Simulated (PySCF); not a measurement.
**MP2/pcseg-1 (density fitting with def2-universal-jkfit) run of SiH4 (SMILES [H][Si]([H])([H])[H])**

Aim: the electrostatic solvation energy at fixed shape (ddCOSMO, water) of SiH4 at MP2/pcseg-1 (density fitting with def2-universal-jkfit), from 2 runs. The job is set up through a Python script.

The calculation is run with PySCF 2.14.0.

9 further runs of the same task are left out: 2 for a faulty analytic Hessian, 7 set aside as unsound or not needed.

**What is known from experiment.**

All values here are for the gas-phase molecule and come from reference works, so they suit general comparison rather than fine tests. The Si–H bond length is given as 1.480 ± 0.005 Å [3], with 1.479 Å [1] and 1.481 Å [2] beside it.

The vibrational fundamentals include the symmetric stretch ν₁ (a₁) at 2187.0 cm⁻¹, the antisymmetric stretch ν₃ (t₂) at 2190.6 cm⁻¹ and the bend ν₄ (t₂) at 914.2 cm⁻¹ [7]. Anharmonicity puts the observed stretches roughly 80 cm⁻¹ below harmonic frequencies, far more than the gap between the two.

The standard enthalpy of formation of the gas is 34.3 kJ/mol [4]; another compilation gives 8.2 kcal/mol at 298.15 K [6], which is the same value within rounding. Relative to a static reaction energy from solid silicon and H₂, zero-point motion raises the enthalpy by about 20 kJ/mol, and thermal terms at room temperature lower it by about 10 kJ/mol.

The first ionisation energy is 11.00 ± 0.02 eV [10]. This corresponds to the adiabatic threshold; vertical ionisation lies more than 1 eV higher, because the cation distorts strongly from the tetrahedral shape.

For the Si 2p core level, Rydberg series limits in soft X-ray absorption lie at 107.2 eV (2p₃/₂) and 107.8 eV (2p₁/₂) [9]. The difference of 0.6 eV is the spin-orbit splitting. Photoelectron spectroscopy gives a Si 2p binding energy of 107.1 eV [12], slightly below both limits.

Gas-kinetic measurements give Arrhenius activation energies for hydrogen abstraction. For attack by CF₃ they are 4.9 kcal/mol with SiH₄ and 6.0 kcal/mol with SiD₄; for CH₃ they are 6.9 and 8.2 kcal/mol [8]. Deuteration thus raises the activation energy by 1.1 and 1.3 kcal/mol, in the direction expected from the lower zero-point energy of the Si–D bond. These are fitted rate parameters, not classical barrier heights.

The remaining values are less secure. The bend ν₂ (e) is listed at 974.6 cm⁻¹ [7], a little above the usual value of about 970 cm⁻¹. Stretching frequencies of 2180 cm⁻¹ (symmetric) and 2183 cm⁻¹ (antisymmetric) [1] are old and several cm⁻¹ too low. A formation enthalpy of 30.54 kJ/mol [5] is likewise an older figure, below the now usual 34 kJ/mol. The average dipole polarizability of 5.44 × 10⁻²⁴ cm³ [11] is unusually high, the usual value being about 4.8 × 10⁻²⁴ cm³.

Sources

[1] a printed reference work, on XH stretching frequencies of simple hydrides
[2] a printed reference work, on equilibrium geometries of small hydride molecules
[3] a printed reference work, on bond lengths and angles of inorganic molecules
[4] a printed reference work, on standard thermodynamic data of inorganic substances
[5] a printed reference work, on standard thermochemical data of inorganic and organic substances
[6] a printed reference work, on standard thermochemical properties of inorganic compounds
[7] a printed reference work, on vibrational frequencies of small polyatomic molecules
[8] a printed reference work, on gas-phase hydrogen abstraction by radicals from silanes
[9] a printed reference work, on synchrotron absorption and photoionization spectroscopy of molecules
[10] a printed reference work, on ionisation energies of gas-phase atoms and small molecules
[11] a printed reference work, on average electric dipole polarizabilities of molecules
[12] a printed reference work, on core-level binding energies from photoelectron spectroscopy

This is context; the session makes no direct comparison.

## (1) Starting point

SiH4 has 5 atoms, charge 0, and is taken as a singlet. As SMILES, `[H][Si]([H])([H])[H]`. The shape is that of a GFN2-xTB optimisation.

Bond lengths: Si1–H2 1.461 Å, Si1–H3 1.461 Å, Si1–H4 1.461 Å, Si1–H5 1.461 Å. Angles: H2–Si1–H3 109.5°, H2–Si1–H4 109.5°, H2–Si1–H5 109.5°, H3–Si1–H4 109.5°, H3–Si1–H5 109.5°, H4–Si1–H5 109.5°.

## (2) The energy at MP2/pcseg-1 (density fitting with def2-universal-jkfit)

The input, calc.py:

```python
from pyscf import gto, mp

molecule = gto.M(
    atom='''
Si   0.000060  -0.000040   0.000090
H    0.011300  -0.019430   1.460880
H    1.373450   0.011260  -0.497760
H   -0.696580   1.196700  -0.465720
H   -0.688230  -1.188490  -0.497490
''',
    charge=0,
    max_memory=1860,
    verbose=4,
    basis='pcseg-1',
)

mf = molecule.RHF()
mf = mf.density_fit(auxbasis='def2-universal-jkfit')
mf.kernel()

pt = mp.MP2(mf, frozen=5).run()
etot = pt.e_tot
print('E = %.10f Eh' % etot)
```

Run with:

```sh
$ OMP_NUM_THREADS=1 python calc.py
```

The log of the run:

```text
PySCF version 2.14.0

[INPUT] num. atoms = 5
[INPUT] num. electrons = 18
[INPUT] charge = 0
[INPUT] spin (= nelec alpha-beta = 2S) = 0
[INPUT] symmetry False subgroup None
[INPUT] Mole.unit = angstrom
[INPUT] Symbol           X                Y                Z      unit          X                Y                Z       unit  Magmom
[INPUT]  1 Si     0.000060000000  -0.000040000000   0.000090000000 AA    0.000113383567  -0.000075589045   0.000170075351 Bohr   0.0
[INPUT]  2 H      0.011300000000  -0.019430000000   1.460880000000 AA    0.021353905208  -0.036717378600   2.760663100855 Bohr   0.0
[INPUT]  3 H      1.373450000000   0.011260000000  -0.497760000000 AA    2.595444345784   0.021278316163  -0.940630075764 Bohr   0.0
[INPUT]  4 H     -0.696580000000   1.196700000000  -0.465720000000 AA   -1.316345423850   2.261435253267  -0.880083250732 Bohr   0.0
[INPUT]  5 H     -0.688230000000  -1.188490000000  -0.497490000000 AA   -1.300566210709  -2.245920601784  -0.940119849710 Bohr   0.0

nuclear repulsion = 21.6157469567135
number of shells = 11
number of NR pGTOs = 72
number of NR cGTOs = 38
basis = pcseg-1
ecp = {}

******** <class 'pyscf.df.df_jk.DFRHF'> ********
method = DFRHF
initial guess = minao
damping factor = 0
level_shift factor = 0
DIIS = <class 'pyscf.scf.diis.CDIIS'>
diis_start_cycle = 1
diis_space = 8
diis_damp = 0
SCF conv_tol = 1e-09
SCF conv_tol_grad = None
SCF max_cycles = 50
direct_scf = False
Set gradient conv threshold to 3.16228e-05
Initial guess from minao.
******** <class 'pyscf.df.df.DF'> ********
auxbasis = def2-universal-jkfit
init E= -290.85034547319
  HOMO = -0.407439418204678  LUMO = 0.108550873469225  gap/eV = 14.04081
cycle= 1 E= -291.207049464878  delta_E= -0.357  |g|= 0.17  |ddm|= 1.78
  HOMO = -0.500903349938866  LUMO = 0.128257044070934  gap/eV = 17.12033
cycle= 2 E= -291.221710016289  delta_E= -0.0147  |g|= 0.0414  |ddm|= 0.261
  HOMO = -0.485315850495651  LUMO = 0.138670754324557  gap/eV = 16.97954
cycle= 3 E= -291.222887059945  delta_E= -0.00118  |g|= 0.00799  |ddm|= 0.102
  HOMO = -0.488483000322687  LUMO = 0.137520432722452  gap/eV = 17.03442
cycle= 4 E= -291.222930913251  delta_E= -4.39e-05  |g|= 0.00122  |ddm|= 0.0258
  HOMO = -0.488671882042001  LUMO = 0.137429363897857  gap/eV = 17.03708
cycle= 5 E= -291.222932286754  delta_E= -1.37e-06  |g|= 0.00017  |ddm|= 0.00604
  HOMO = -0.488649681466663  LUMO = 0.137449480512969  gap/eV = 17.03703
cycle= 6 E= -291.222932313829  delta_E= -2.71e-08  |g|= 1.34e-05  |ddm|= 0.000881
  HOMO = -0.488649438686054  LUMO = 0.137448606316391  gap/eV = 17.03700
cycle= 7 E= -291.222932313958  delta_E= -1.29e-10  |g|= 5.24e-07  |ddm|= 5.32e-05
  HOMO = -0.4886493618414  LUMO = 0.13744871425272  gap/eV = 17.03700
Extra cycle  E= -291.222932313957  delta_E= 6.25e-13  |g|= 1.02e-07  |ddm|= 2.02e-06
converged SCF energy = -291.222932313957

******** <class 'pyscf.mp.dfmp2.DFRMP2'> ********
nocc = 4, nmo = 33
frozen orbitals 5
E(DFRMP2) = -291.329361150559  E_corr = -0.106428836601839
E(SCS-DFRMP2) = -291.341821256347  E_corr = -0.11888894238972
E_corr(same-spin) = -0.0101834556144079
E_corr(oppo-spin) = -0.096245380987431
E = -291.3293611506 Eh
```

Run time: 0.79 s. Hardware: 1 thread of Intel Xeon Platinum 8488C (Sapphire Rapids), shared host; peak memory 0.12 GiB.

## (3) A single-point energy at MP2/pcseg-1 (density fitting with def2-universal-jkfit, ddCOSMO water)

The input, calc.py:

```python
# SiH4
from pyscf import gto, mp, solvent

molecule = gto.Mole()
molecule.atom = '''
Si   0.000060  -0.000040   0.000090
H    0.011300  -0.019430   1.460880
H    1.373450   0.011260  -0.497760
H   -0.696580   1.196700  -0.465720
H   -0.688230  -1.188490  -0.497490
'''
molecule.verbose = 4
molecule.basis = 'pcseg-1'
molecule.max_memory = 1860
molecule.charge = 0
molecule.build()

myscf = molecule.RHF()
myscf = myscf.density_fit(auxbasis='def2-universal-jkfit')
myscf = myscf.ddCOSMO()
myscf.with_solvent.eps = 78.3553  # water
myscf.kernel()

pt = mp.MP2(myscf, frozen=5).run()
e_tot = pt.e_tot
print('E = %.10f Eh' % e_tot)
```

Run with:

```sh
$ OMP_NUM_THREADS=1 python calc.py
```

The log of the run:

```text
PySCF version 2.14.0

[INPUT] num. atoms = 5
[INPUT] num. electrons = 18
[INPUT] charge = 0
[INPUT] spin (= nelec alpha-beta = 2S) = 0
[INPUT] symmetry False subgroup None
[INPUT] Mole.unit = angstrom
[INPUT] Symbol           X                Y                Z      unit          X                Y                Z       unit  Magmom
[INPUT]  1 Si     0.000060000000  -0.000040000000   0.000090000000 AA    0.000113383567  -0.000075589045   0.000170075351 Bohr   0.0
[INPUT]  2 H      0.011300000000  -0.019430000000   1.460880000000 AA    0.021353905208  -0.036717378600   2.760663100855 Bohr   0.0
[INPUT]  3 H      1.373450000000   0.011260000000  -0.497760000000 AA    2.595444345784   0.021278316163  -0.940630075764 Bohr   0.0
[INPUT]  4 H     -0.696580000000   1.196700000000  -0.465720000000 AA   -1.316345423850   2.261435253267  -0.880083250732 Bohr   0.0
[INPUT]  5 H     -0.688230000000  -1.188490000000  -0.497490000000 AA   -1.300566210709  -2.245920601784  -0.940119849710 Bohr   0.0

nuclear repulsion = 21.6157469567135
number of shells = 11
number of NR pGTOs = 72
number of NR cGTOs = 38
basis = pcseg-1
ecp = {}

******** <class 'pyscf.solvent._attach_solvent.ddCOSMODFRHF'> ********
method = ddCOSMODFRHF
initial guess = minao
damping factor = 0
level_shift factor = 0
DIIS = <class 'pyscf.scf.diis.CDIIS'>
diis_start_cycle = 1
diis_space = 8
diis_damp = 0
SCF conv_tol = 1e-09
SCF conv_tol_grad = None
SCF max_cycles = 50
direct_scf = False
******** <class 'pyscf.solvent.ddcosmo.ddCOSMO'> ********
lebedev_order = 17 (110 grids per sphere)
lmax = 6
eta = 0.1
eps = 78.3553
frozen = False
equilibrium_solvation = False
radial grids:
    Treutler-Ahlrichs [JCP 102, 346 (1995); DOI:10.1063/1.469408] (M4) radial grids

becke partition: Becke, JCP 88, 2547 (1988); DOI:10.1063/1.454033
pruning grids: <function nwchem_prune>
grids dens level: 3
symmetrized grids: False
atomic radii adjust function: <function treutler_atomic_radii_adjust>
Set gradient conv threshold to 3.16228e-05
[... 1 set-up line as earlier in the session ...]
******** <class 'pyscf.df.df.DF'> ********
auxbasis = def2-universal-jkfit
tot grids = 58412
ddCOSMO E_diel = -0.000175541132379029
Solvent Energy = -0.000175541132379029
init E= -290.850521014322
  HOMO = -0.398597807001477  LUMO = 0.117029556723714  gap/eV = 14.03094
ddCOSMO E_diel = -0.000599551716451027
Solvent Energy = -0.000599551716451027
cycle= 1 E= -291.207555197364  delta_E= -0.357  |g|= 0.169  |ddm|= 1.78
  HOMO = -0.494350193075779  LUMO = 0.135592332348882  gap/eV = 17.14161
ddCOSMO E_diel = -0.0005318558540012
Solvent Energy = -0.0005318558540012
cycle= 2 E= -291.2223463429  delta_E= -0.0148  |g|= 0.0417  |ddm|= 0.27
  HOMO = -0.480974512786761  LUMO = 0.14419615360482  gap/eV = 17.01176
ddCOSMO E_diel = -0.000667292952824725
Solvent Energy = -0.000667292952824725
cycle= 3 E= -291.223560908129  delta_E= -0.00121  |g|= 0.00785  |ddm|= 0.105
  HOMO = -0.483892692428454  LUMO = 0.143418201096314  gap/eV = 17.07000
ddCOSMO E_diel = -0.000691769861190051
Solvent Energy = -0.000691769861190051
cycle= 4 E= -291.223606418018  delta_E= -4.55e-05  |g|= 0.00133  |ddm|= 0.0286
  HOMO = -0.484080916725674  LUMO = 0.143370118109416  gap/eV = 17.07381
ddCOSMO E_diel = -0.000699417701700059
Solvent Energy = -0.000699417701700059
cycle= 5 E= -291.223608114547  delta_E= -1.7e-06  |g|= 0.000189  |ddm|= 0.00738
  HOMO = -0.484059987133082  LUMO = 0.143391247276055  gap/eV = 17.07382
ddCOSMO E_diel = -0.000700555760691292
Solvent Energy = -0.000700555760691292
cycle= 6 E= -291.223608148647  delta_E= -3.41e-08  |g|= 1.37e-05  |ddm|= 0.00108
  HOMO = -0.484059429489146  LUMO = 0.14339085696772  gap/eV = 17.07379
ddCOSMO E_diel = -0.000700600482013309
Solvent Energy = -0.000700600482013309
cycle= 7 E= -291.223608148779  delta_E= -1.32e-10  |g|= 5.13e-07  |ddm|= 5.39e-05
  HOMO = -0.484059378115669  LUMO = 0.143390945986021  gap/eV = 17.07379
ddCOSMO E_diel = -0.000700601398817067
Solvent Energy = -0.000700601398817067
Extra cycle  E= -291.223608148779  delta_E= 2.84e-13  |g|= 9.86e-08  |ddm|= 1.69e-06
converged SCF energy = -291.223608148779

******** <class 'pyscf.mp.dfmp2.DFRMP2'> ********
nocc = 4, nmo = 33
frozen orbitals 5
E(DFRMP2) = -291.329932247355  E_corr = -0.106324098576464
E(SCS-DFRMP2) = -291.342427519802  E_corr = -0.118819371023368
E_corr(same-spin) = -0.0101187083866024
E_corr(oppo-spin) = -0.0962053901898619
E = -291.3299322474 Eh
```

Run time: 3.3 s. Hardware: 1 thread of Intel Xeon Platinum 8488C (Sapphire Rapids), shared host; peak memory 0.18 GiB.

## (4) Summary of results

Level: MP2/pcseg-1 (density fitting with def2-universal-jkfit), 5 core orbitals frozen.

```
                                                   quantity          value
                                    gas phase: total energy  -291.32936 Eh
            gas phase: dipole moment (Hartree–Fock density)         0.00 D
             gas phase: HOMO energy (Hartree–Fock orbitals)      -13.30 eV
             gas phase: LUMO energy (Hartree–Fock orbitals)        3.74 eV
           gas phase: HOMO–LUMO gap (Hartree–Fock orbitals)       17.04 eV
     gas phase: correlation energy (5 core orbitals frozen)     -106.4 mEh
                               ddCOSMO, water: total energy  -291.32993 Eh
       ddCOSMO, water: dipole moment (Hartree–Fock density)         0.00 D
        ddCOSMO, water: HOMO energy (Hartree–Fock orbitals)      -13.17 eV
        ddCOSMO, water: LUMO energy (Hartree–Fock orbitals)        3.90 eV
      ddCOSMO, water: HOMO–LUMO gap (Hartree–Fock orbitals)       17.07 eV
ddCOSMO, water: correlation energy (5 core orbitals frozen)     -106.3 mEh
                 ddCOSMO, water: solvent term in the energy    -1.8 kJ/mol
           energy change from gas to solvent at fixed shape      -0.016 eV
```

The solvent model (ddCOSMO, water) lowers the energy by 0.02 eV (−1.5 kJ/mol) at the same shape. It holds the electrostatic part alone, without cavity or dispersion terms.
